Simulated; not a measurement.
**SiC (6H silicon carbide): the structure under pressure**

The task, for SiC (6H silicon carbide): follow the structure under pressure.

Method: DFT PBE, scalar-relativistic, plane waves, PAW.

**What was measured.**

The hexagonal space group P6₃mc covers several stackings of SiC, so each value below belongs to the polytype named.

For 6H at 292 K, polarised infrared reflectance puts the E1(TO) mode at 797.5 cm⁻¹ and the LO mode for E ⊥ c at a wavelength of 10.26 µm [2]. The TO value is a one-oscillator fit to a gray crystal, with reflectance scaled to a 97% maximum; the colour is linked to impurities that should not affect the main band [2].

For E ∥ c, A1(TO) is fitted at 787.8 cm⁻¹; its position is hard to constrain but clearly below that for E ⊥ c [2]. The corresponding A1(LO) is 966.9 cm⁻¹ with one oscillator and 968.9 cm⁻¹ with four [2]. Compiled 6H dielectric constants along c are 10.03 (static) and 6.70 (high-frequency) [3]. Their ratio, about 1.5, matches the squared LO/TO frequency ratio; this is a consistency check rather than independent support, since static constants of SiC are commonly derived from phonon frequencies by this very relation.

The four-oscillator fit adds weak features at 836.0 (broad), 883.7 and 888.5 cm⁻¹; the source suggests that impurities are connected with the strength of the folded modes [2]. A synthetic moissanite gem shows a further weak mode at 970.0 cm⁻¹ for E ⊥ c, which the source finds consistent with zone folding [2].

Hard X-ray photoemission from n-type 4H wafers, through about 10 nm of annealed SiO₂ on the Si face, gives C 1s at 282.7 eV, alike for four annealing atmospheres [6]. For the N₂-annealed sample, Si 1s lies at 1840.5 ± 0.1 eV, and Si 2s at 151.8 and 151.9 ± 0.1 eV with 6 and 4 keV photons [6]. These energies depend on the Fermi level, so splittings compare better with theory than absolute positions.

Compiled 6H bond lengths are 1.886 Å (three bonds) and 1.894 Å (along the stacking axis) [7]. Compiled cyclotron-resonance masses for 6H are 0.66 ± 0.02 (perpendicular) and 1.85 ± 0.03 m₀ (parallel) for holes, and 0.48 ± 0.02 m₀ for electrons (perpendicular) [8].

The compiled 6H indirect gap, 3.02 eV, is labelled room temperature [4] but matches the known low-temperature excitonic gap. Zero-point motion and exciton binding both place such an edge below a static quasiparticle gap.

Raman lines of a natural 6H grain from siliceous breccia include A1(LO) at 963.0 ± 0.3 cm⁻¹, below both infrared results, and E2(TO) at 762.0 and 783.0 ± 0.3 cm⁻¹ [1]. The E2 lines are unusual, lying some 5 cm⁻¹ below their customary positions.

Several compiled values are doubtful. The 4H c axis of 10.053 Å [3] is roughly 0.3% short. The 6H expansion along a, 4.3 × 10⁻⁶ /K [5], is too high for room temperature, where about 3 × 10⁻⁶ /K is usual. The 4H exciton binding energy of 35 meV [9] compares with a usual 20 meV. The 6H "optical phonon energy" of 0.104 eV [10] falls between the zone-centre TO and LO energies and represents neither.

Sources

[1] "Insight into the structural, elastic and electronic properties of a new orthorhombic 6O-SiC polytype" (2020, doi:10.1038/s41598-020-64415-4)
[2] "Optical properties of silicon carbide for astrophysical applications I. New laboratory infrared reflectance spectra and optical constants" (2008, arXiv:0803.1210)
[3] a printed reference work, on basic parameters of silicon carbide polytypes
[4] a printed reference work, on semiconductor band gaps, excitons and lattice parameters
[5] a printed reference work, on material properties of III-nitride semiconductors and SiC
[6] "Effects of nitridation on SiC/SiO$_2$ structures studied by hard X-ray photoelectron spectroscopy" (2019, arXiv:1912.06592)
[7] a printed reference work, on structural, mechanical and thermal properties of silicon carbide polytypes
[8] a printed reference work, on effective masses and transport in group IV semiconductors
[9] a printed reference work, on zinc oxide ultraviolet photodetectors and wide-gap semiconductors
[10] a printed reference work, on MESFET devices and semiconductor material properties

The values used for the comparison:

A printed reference work, textbook reports, for a bulk crystal of SiC at 300 K: lattice constant a 3.0806 Å; lattice constant c 15.1173 Å.

The results are compared with them further down.

### Step 1. Starting point

It takes space group P6_3mc (No. 186, hexagonal). The conventional cell has a = 3.080 Å, b = 3.080 Å, c = 15.120 Å, α = 90.00°, β = 90.00°, γ = 120.00°. Si (site symmetry 3m) has 4 C at 1.89 Å as nearest neighbours. C (site symmetry 3m) has 4 Si at 1.89 Å as nearest neighbours.

As a file:

```cif
data_structure
_symmetry_space_group_name_H-M 'P6_3mc'
_symmetry_Int_Tables_number 186
_cell_length_a 3.0800
_cell_length_b 3.0800
_cell_length_c 15.1200
_cell_angle_alpha 90.000
_cell_angle_beta 90.000
_cell_angle_gamma 120.000
_cell_volume 124.22
loop_
_atom_site_label
_atom_site_type_symbol
_atom_site_symmetry_multiplicity
_atom_site_Wyckoff_symbol
_atom_site_fract_x
_atom_site_fract_y
_atom_site_fract_z
_atom_site_occupancy
Si1 Si 2 a 0.00000 0.00000 0.00000 1
C1 C 2 a 0.00000 0.00000 0.12500 1
Si2 Si 2 b 0.33333 0.66667 0.16667 1
C2 C 2 b 0.33333 0.66667 0.29167 1
Si3 Si 2 b 0.66667 0.33333 0.33333 1
C3 C 2 b 0.66667 0.33333 0.45833 1
```

### Step 2. Relaxing cell and atoms: SiC (6H silicon carbide), no spin

Contents of input.yaml:

```yaml
crystal:
  lattice:
    - [3.08, 0.0, 0.0]
    - [-1.54, 2.6673582437, 0.0]
    - [0.0, 0.0, 15.12]
  atoms:
    - { symbol: Si, position: [0.0, 0.0, 0.0] }
    - { symbol: C, position: [0.0, 0.0, 0.125] }
    - { symbol: Si, position: [0.3333333333, 0.6666666667, 0.1666666667] }
    - { symbol: C, position: [0.3333333333, 0.6666666667, 0.2916666667] }
    - { symbol: Si, position: [0.6666666667, 0.3333333333, 0.3333333333] }
    - { symbol: C, position: [0.6666666667, 0.3333333333, 0.4583333333] }
    - { symbol: Si, position: [0.0, 0.0, 0.5] }
    - { symbol: C, position: [0.0, 0.0, 0.625] }
    - { symbol: Si, position: [0.6666666667, 0.3333333333, 0.6666666667] }
    - { symbol: C, position: [0.6666666667, 0.3333333333, 0.7916666667] }
    - { symbol: Si, position: [0.3333333333, 0.6666666667, 0.8333333333] }
    - { symbol: C, position: [0.3333333333, 0.6666666667, 0.9583333333] }
scf:
  occupations: { method: fixed }
output:
  forces: true
  stress: true
  eigenvalues: true
  write_density: true
  write_potential: true
  elf: true
  volumetric_format: npy
hamiltonian:
  xc: pbe
kpoints:
  mp_grid: { grid: [8, 8, 2] }
basis:
  ecutwfc: 600
relax:
  f_tol: 0.002
  max_steps: 60
  cell: { stress_tol: 0.05 }
```

On the command line:

```bash
dft run input.yaml --threads 4 --pin off --max-ram 9216MiB --backend cpu --events-out ev --progress --plain --runs-dir out
```

Standard output:

```text
Warning: RAYON_NUM_THREADS=4 ignored (pool sized by the plan → 4); use --threads N
Engine: dft, x86_64-unknown-linux-gnu
Pseudopotentials: kind: paw
Pseudopotential: Si, paw, valence charge 4, recommended cutoff 420 eV (normal), Si.paw
Pseudopotential: C, paw, valence charge 4, recommended cutoff 420 eV (normal), C.paw
Functional definition: PBE
  parameter kappa = 0.804
  parameter beta = 0.06672455060314922
  exchange = pbe_x(kappa = kappa, mu = beta*pi^2/3)
  correlation = pbe_c(beta = beta)
Crystal: 12 atoms, lattice volume = 124.218 Å³
Basis set: ecut = 600 eV, 4141 PW (Γ), exchange–correlation on 50×50×250 points (8 copies of the dense FFT grid, shifted against one another)
Bands: 36, of which v1, the nominal top of the filled ones, is band 24 counted from 1 (23 counted from 0)
Symmetry: 12 space group operations
Space group: P63mc (ITA 186), of the structure as read, at distance tolerance 5.0e-5 Å
k-points: 20 of 128
Non-local potential: Si, projectors of the file, l = 0: 2, l = 1: 2, l = 2: 2
Non-local potential: C, projectors of the file, l = 0: 2, l = 1: 2, l = 2: 1
PAW form: soft (Blöchl's): semilocal exchange-correlation on the pseudo side does not see the compensation charge
PAW one-centre angular grid: Si, 110 points (default); XC on 64 Gauss nodes
PAW one-centre angular grid: C, 110 points (default); XC on 64 Gauss nodes
Initial density: superposition of atomic densities (neutral atoms: chi_scale 0, normalization atom), corrected by the library's trained network
Initial wavefunctions: pseudopotential atomic-orbital guess
Functional: x = pbe(κ = 0.804, μ = 0.2195149727645171), c = pbe(β = 0.06672455060314922)
SCF iter   1: F=—  HF=-5322.967322 eV  |F-HF|=—  |Δ(HF+E_count)|=         —  Δρ=2.52e-3  dr2=8.11e-3  ethr=1.77e-3  ⟨swp⟩=4.8  Hψ=2952  notcnv=0  defer=193
preconditioner: auto → none  [insulator: Δε(μ)=1.992 eV  Ē_g=11.962 eV  n_scr=10 (ndim 8)  ℏωp=23.1 eV  f_vac=0.000  ε∞_Penn≈4.7]
SCF iter   2: F=—  HF=-5322.967073 eV  |F-HF|=—  |Δ(HF+E_count)|=   2.49e-4  Δρ=9.51e-4  dr2=7.89e-4  ethr=1.69e-5  ⟨swp⟩=2.3  Hψ=1351  notcnv=0  defer=200
SCF iter   3: F=—  HF=-5322.967167 eV  |F-HF|=—  |Δ(HF+E_count)|=   9.34e-5  Δρ=4.30e-4  dr2=2.10e-4  ethr=1.64e-6  ⟨swp⟩=2.0  Hψ=1015  notcnv=0  defer=200
SCF iter   4: F=—  HF=-5322.967249 eV  |F-HF|=—  |Δ(HF+E_count)|=   8.25e-5  Δρ=2.46e-4  dr2=9.39e-5  ethr=4.38e-7  ⟨swp⟩=2.2  Hψ=938  notcnv=0  defer=184
SCF iter   5: F=—  HF=-5322.967233 eV  |F-HF|=—  |Δ(HF+E_count)|=   1.57e-5  Δρ=8.04e-5  dr2=6.29e-6  ethr=1.96e-7  ⟨swp⟩=2.2  Hψ=865  notcnv=0  defer=157
SCF iter   6: F=—  HF=-5322.967239 eV  |F-HF|=—  |Δ(HF+E_count)|=   5.12e-6  Δρ=1.40e-5  dr2=1.95e-7  ethr=1.31e-8  ⟨swp⟩=2.2  Hψ=1000  notcnv=0  defer=161
SCF iter   7: F=-5322.967239 eV  HF=-5322.967239 eV  |F-HF|=1.17e-8  |Δ(HF+E_count)|=   2.36e-7  Δρ=3.41e-6  dr2=2.58e-8  ethr=2.08e-10  ⟨swp⟩=17.7  Hψ=6264  notcnv=0
SCF 1 converged in 7 iterations: F = -5322.967239 eV  dr2 = 2.58e-8
relax step   1: F+E_penalty+E_count = -5322.96723880 eV  Δ(F+E_penalty+E_count) = +0.000e0 eV  max|allowed force component| = 1.213e-1 eV/Å  Δτ_max = 0.0000 Å  P = +3.087 GPa  Ω = 124.218 Å³  (7 SCF iters, dr2 threshold 1.00e-7 eV, accepted)
[... 13 lines left out ...]
relax step   2: F+E_penalty+E_count = -5322.98097893 eV  Δ(F+E_penalty+E_count) = -1.374e-2 eV  max|allowed force component| = 4.602e-2 eV/Å  Δτ_max = 0.0034 Å  P = +1.416 GPa  Ω = 125.156 Å³  energy of the carried Pulay correction = -7.444e-5 eV  (6 SCF iters, dr2 threshold 1.20e-6 eV, accepted)
[... 9 lines left out ...]
relax step   3: F+E_penalty+E_count = -5322.98460188 eV  Δ(F+E_penalty+E_count) = -3.623e-3 eV  max|allowed force component| = 1.174e-2 eV/Å  Δτ_max = 0.0012 Å  P = -0.015 GPa  Ω = 125.989 Å³  energy of the carried Pulay correction = -1.398e-4 eV  (5 SCF iters, dr2 threshold 1.20e-6 eV, accepted)
[... 8 lines left out ...]
relax step   4: F+E_penalty+E_count = -5322.98467771 eV  Δ(F+E_penalty+E_count) = -7.583e-5 eV  max|allowed force component| = 1.004e-3 eV/Å  Δτ_max = 0.0006 Å  P = -0.000 GPa  Ω = 125.980 Å³  energy of the carried Pulay correction = -1.391e-4 eV  (4 SCF iters, dr2 threshold 1.30e-7 eV, accepted)
[... 9 lines left out ...]
relax step   5: F+E_penalty+E_count = -5322.98481330 eV  Δ(F+E_penalty+E_count) = -1.356e-4 eV  max|allowed force component| = 9.367e-4 eV/Å  Δτ_max = 0.0000 Å  P = -0.001 GPa  Ω = 125.980 Å³  stress off target by 1.81e-3 GPa  SCF on the basis re-selected at this cell (its energy is not comparable with the rows above)  (5 SCF iters)
basis re-selected at this cell: Δ(F+E_penalty+E_count) = -1.356e-4 eV, ΔP = -0.000 GPa vs the last step (what re-selecting the basis moved, of the pressure what is left beyond the Pulay correction that the steps carried, after the strain that the cell walked since its last selection, with what the two solves' SCF thresholds leave and, on support functions, any second-order correction that the steps lacked; it is no measure of the basis error at this ecutwfc). This SCF's stress stands 1.81e-3 GPa from its target on what of the cell is left free (relax.cell.stress_tol is 5.00e-2 GPa) and its largest allowed force component is 9.37e-4 eV/Å (relax.f_tol is 2.00e-3 eV/Å): within both
SCF converged after 5 iterations
Free energy (F): -5322.984813 eV
Harris-Foulkes:  -5322.984813 eV  (|F-HF|=6.37e-12)
Internal energy: -5322.984813 eV  (E = F + TS)
E sigma→0 (E₀):  -5322.984813 eV
Fermi energy:    9.341545 eV
--- Per-component energies (eV) ---
  E_band       = 165.179410
  E_kinetic    = 809.447675
  E_local      = -633.510391  (includes V_loc(G=0)·N_el)
  E_nonlocal   = 310.228393
  E_hartree    = 194.056090
  E_xc         = -631.441945
  E_vxc        = -654.169597  (∫ρ·V_xc dr)
  E_paw        = -3672.194765  (= ΣΔE_a)
  E_vpaw       = -54.928864  (= ΣTr[D̂ρ^β])
  E_aug_tail   = 0.000016  (compensation charges beyond the density's cutoff)
  E_ewald      = -1699.569887
  E_smearing   = -0.000000  (= −TS)
  E_closure    = -0.000000  (closes the sum)
  Σ components = -5322.984813   (vs F -5322.984813, Δ=0.00e0)
--- Forces (eV/Å), atoms counted from 1 ---
  atom   1  Si    -0.00000000     0.00000000     0.00004550
  atom   2  C      0.00000000     0.00000000     0.00056341
  atom   3  Si    -0.00000000    -0.00000000     0.00002566
  atom   4  C      0.00000000     0.00000000     0.00006489
  atom   5  Si     0.00000000    -0.00000000     0.00023796
  atom   6  C     -0.00000000     0.00000000    -0.00093660
  atom   7  Si     0.00000000    -0.00000000     0.00004550
  atom   8  C      0.00000000    -0.00000000     0.00056341
  atom   9  Si    -0.00000000     0.00000000     0.00002566
  atom  10  C      0.00000000    -0.00000000     0.00006489
  atom  11  Si    -0.00000000     0.00000000     0.00023796
  atom  12  C      0.00000000    -0.00000000    -0.00093660
  max |Σ_I F_I| component: 1.64e-6 eV/Å
--- Stress (GPa, compression-positive) ---
       -0.001815       0.000000       0.000000
        0.000000      -0.001815       0.000000
        0.000000       0.000000       0.001214
  P = ⅓ Tr σ = -0.0008 GPa (-0.008 kbar)
--- Band table (eV; the first three rows and the last of 20) ---
  k-point 0: bands = ["-5.9993", "-5.4837", "-5.4486", "-3.9734", "-3.9447", "-2.4862", "0.8375", "3.1461", "3.1841", "6.9258", "6.9524", "8.2006", "8.2006", "8.3869", "8.3869", "8.4939", "8.4939", "8.9603", "8.9603", "9.0408", "9.0408", "9.3070", "9.3415", "9.3415", "14.3877", "14.5596", "14.9618", "15.4619", "15.4706", "15.8720", "16.1796", "16.1796", "16.4100", "16.4100", "16.5997", "16.7084"]
[... 3 lines left out ...]
--- Relaxed structure (4 steps of the walk, 4 accepted, 1 SCFs on fresh bases) ---
  F+E_penalty+E_count = -5322.98481330 eV   max|allowed force component| = 9.367e-4 eV/Å   (the final SCF, on the basis selected at the relaxed cell)
  cell:  # Å, volume = 125.9804 Å³
    - [3.0950395929386816, -5.565767444451998e-19, -9.907148455350365e-36]
    - [-1.5475197964693408, 2.6803829132035464, 4.953574227675183e-36]
    - [-4.863509241677403e-35, 2.599803173672524e-85, 15.185878601698894]
  atoms:
    - { symbol: Si, position: [2.2365759377734823e-33, 3.121804926844827e-33, -4.130951023686398e-5] }
    - { symbol: C, position: [3.635043085233089e-33, 4.0845202271246326e-33, 0.12531302546841888] }
    - { symbol: Si, position: [0.3333333333333333, 0.6666666666666666, 0.16668699423124833] }
    - { symbol: C, position: [0.3333333333333333, 0.6666666666666666, 0.29168618846827393] }
    - { symbol: Si, position: [0.6666666666666666, 0.3333333333333333, 0.3331801350121988] }
    - { symbol: C, position: [0.6666666666666666, 0.3333333333333333, 0.45817496633009697] }
    - { symbol: Si, position: [-1.8927318761210156e-33, -3.135844524973908e-33, 0.49995869048976316] }
    - { symbol: C, position: [-2.0405951635992075e-33, -4.0985598252537124e-33, 0.625313025468419] }
    - { symbol: Si, position: [0.6666666666666666, 0.3333333333333333, 0.6666869942312483] }
    - { symbol: C, position: [0.6666666666666666, 0.3333333333333333, 0.7916861884682741] }
    - { symbol: Si, position: [0.3333333333333333, 0.6666666666666666, 0.8331801350121989] }
    - { symbol: C, position: [0.3333333333333333, 0.6666666666666666, 0.958174966330097] }
```

It took 18 s on 4 threads of Intel Xeon Platinum 8259CL at 2.50GHz (Skylake/Cascade Lake), shared host; peak memory 0.61 GiB.

Step by step:

```csv
step,energy from step 1 (eV/cell),largest force component (eV/Å),pressure (GPa),volume (Å³)
1,0.0000,0.1213,3.09,124.22
2,-0.0137,0.0460,1.42,125.16
3,-0.0174,0.0117,-0.02,125.99
4,-0.0174,0.0010,0.00,125.98
5,-0.0176,0.0009,0.00,125.98
```

Step 1 is the start. Step 5 repeats the geometry before it on a plane-wave basis chosen anew for that cell, so its energy need not be comparable with the rows above.

|  | before | after | change |
| --- | --- | --- | --- |
| a (Å) | 3.080 | 3.095 | +0.5 % |
| b (Å) | 3.080 | 3.095 | +0.5 % |
| c (Å) | 15.120 | 15.186 | +0.4 % |
| volume (Å³/atom) | 10.35 | 10.50 | +1.4 % |
| shortest distance (Å) | 1.887 | 1.894 | +0.4 % |
| space group (0.01 Å) | P6_3mc | P6_3mc | same |

The run keeps the 12 symmetry operations of the start, so it could not have lowered the symmetry.

Density in a lattice plane of the grid's cell (edges 3.10 and 15.19 Å, at 0.000 of the third edge), which holds Si and C.

Ten even steps from ' ' (0.05 e/Å³) to '@' (1.73 e/Å³):
```
....::::::..
      ..    
    ..::..  
    ::==::  
    ......  
..    ..    
@@**::..::**
@@++..  ..++
--::      ::
  ..::..::..
....::::::..
      ..    
    ..::..  
    ::==::  
    ......  
..    ..    
@@**::..::**
@@++..  ..++
--::      ::
  ..::..::..
```
Columns run along the first of these edges and rows up along the second, over one cell in 6 and 20 even steps from the bottom left corner. Atoms in the plane (fractional): Si at (0.00, 1.00), C at (0.00, 0.13), Si at (1.00, 0.50), C at (1.00, 0.63).

ELF in the same plane.

Ten even steps from '0' (0.01) to '9' (0.92):
```
257675
012421
015751
028982
004640
333333
388388
575157
972027
537673
257675
012421
015751
028982
004640
333333
388388
575157
972027
537673
```
Columns run along the first of these edges and rows up along the second, over one cell in 6 and 20 even steps from the bottom left corner. Atoms in the plane (fractional): Si at (0.00, 1.00), C at (0.00, 0.13), Si at (1.00, 0.50), C at (1.00, 0.63).

Both are smooth fields of the valence electrons: close to the nuclei they are not physical.

Maxima of ELF outside the ion cores: 0.93 on the C–Si line, 0.9 Å from C.

[end of part 1 of 4]
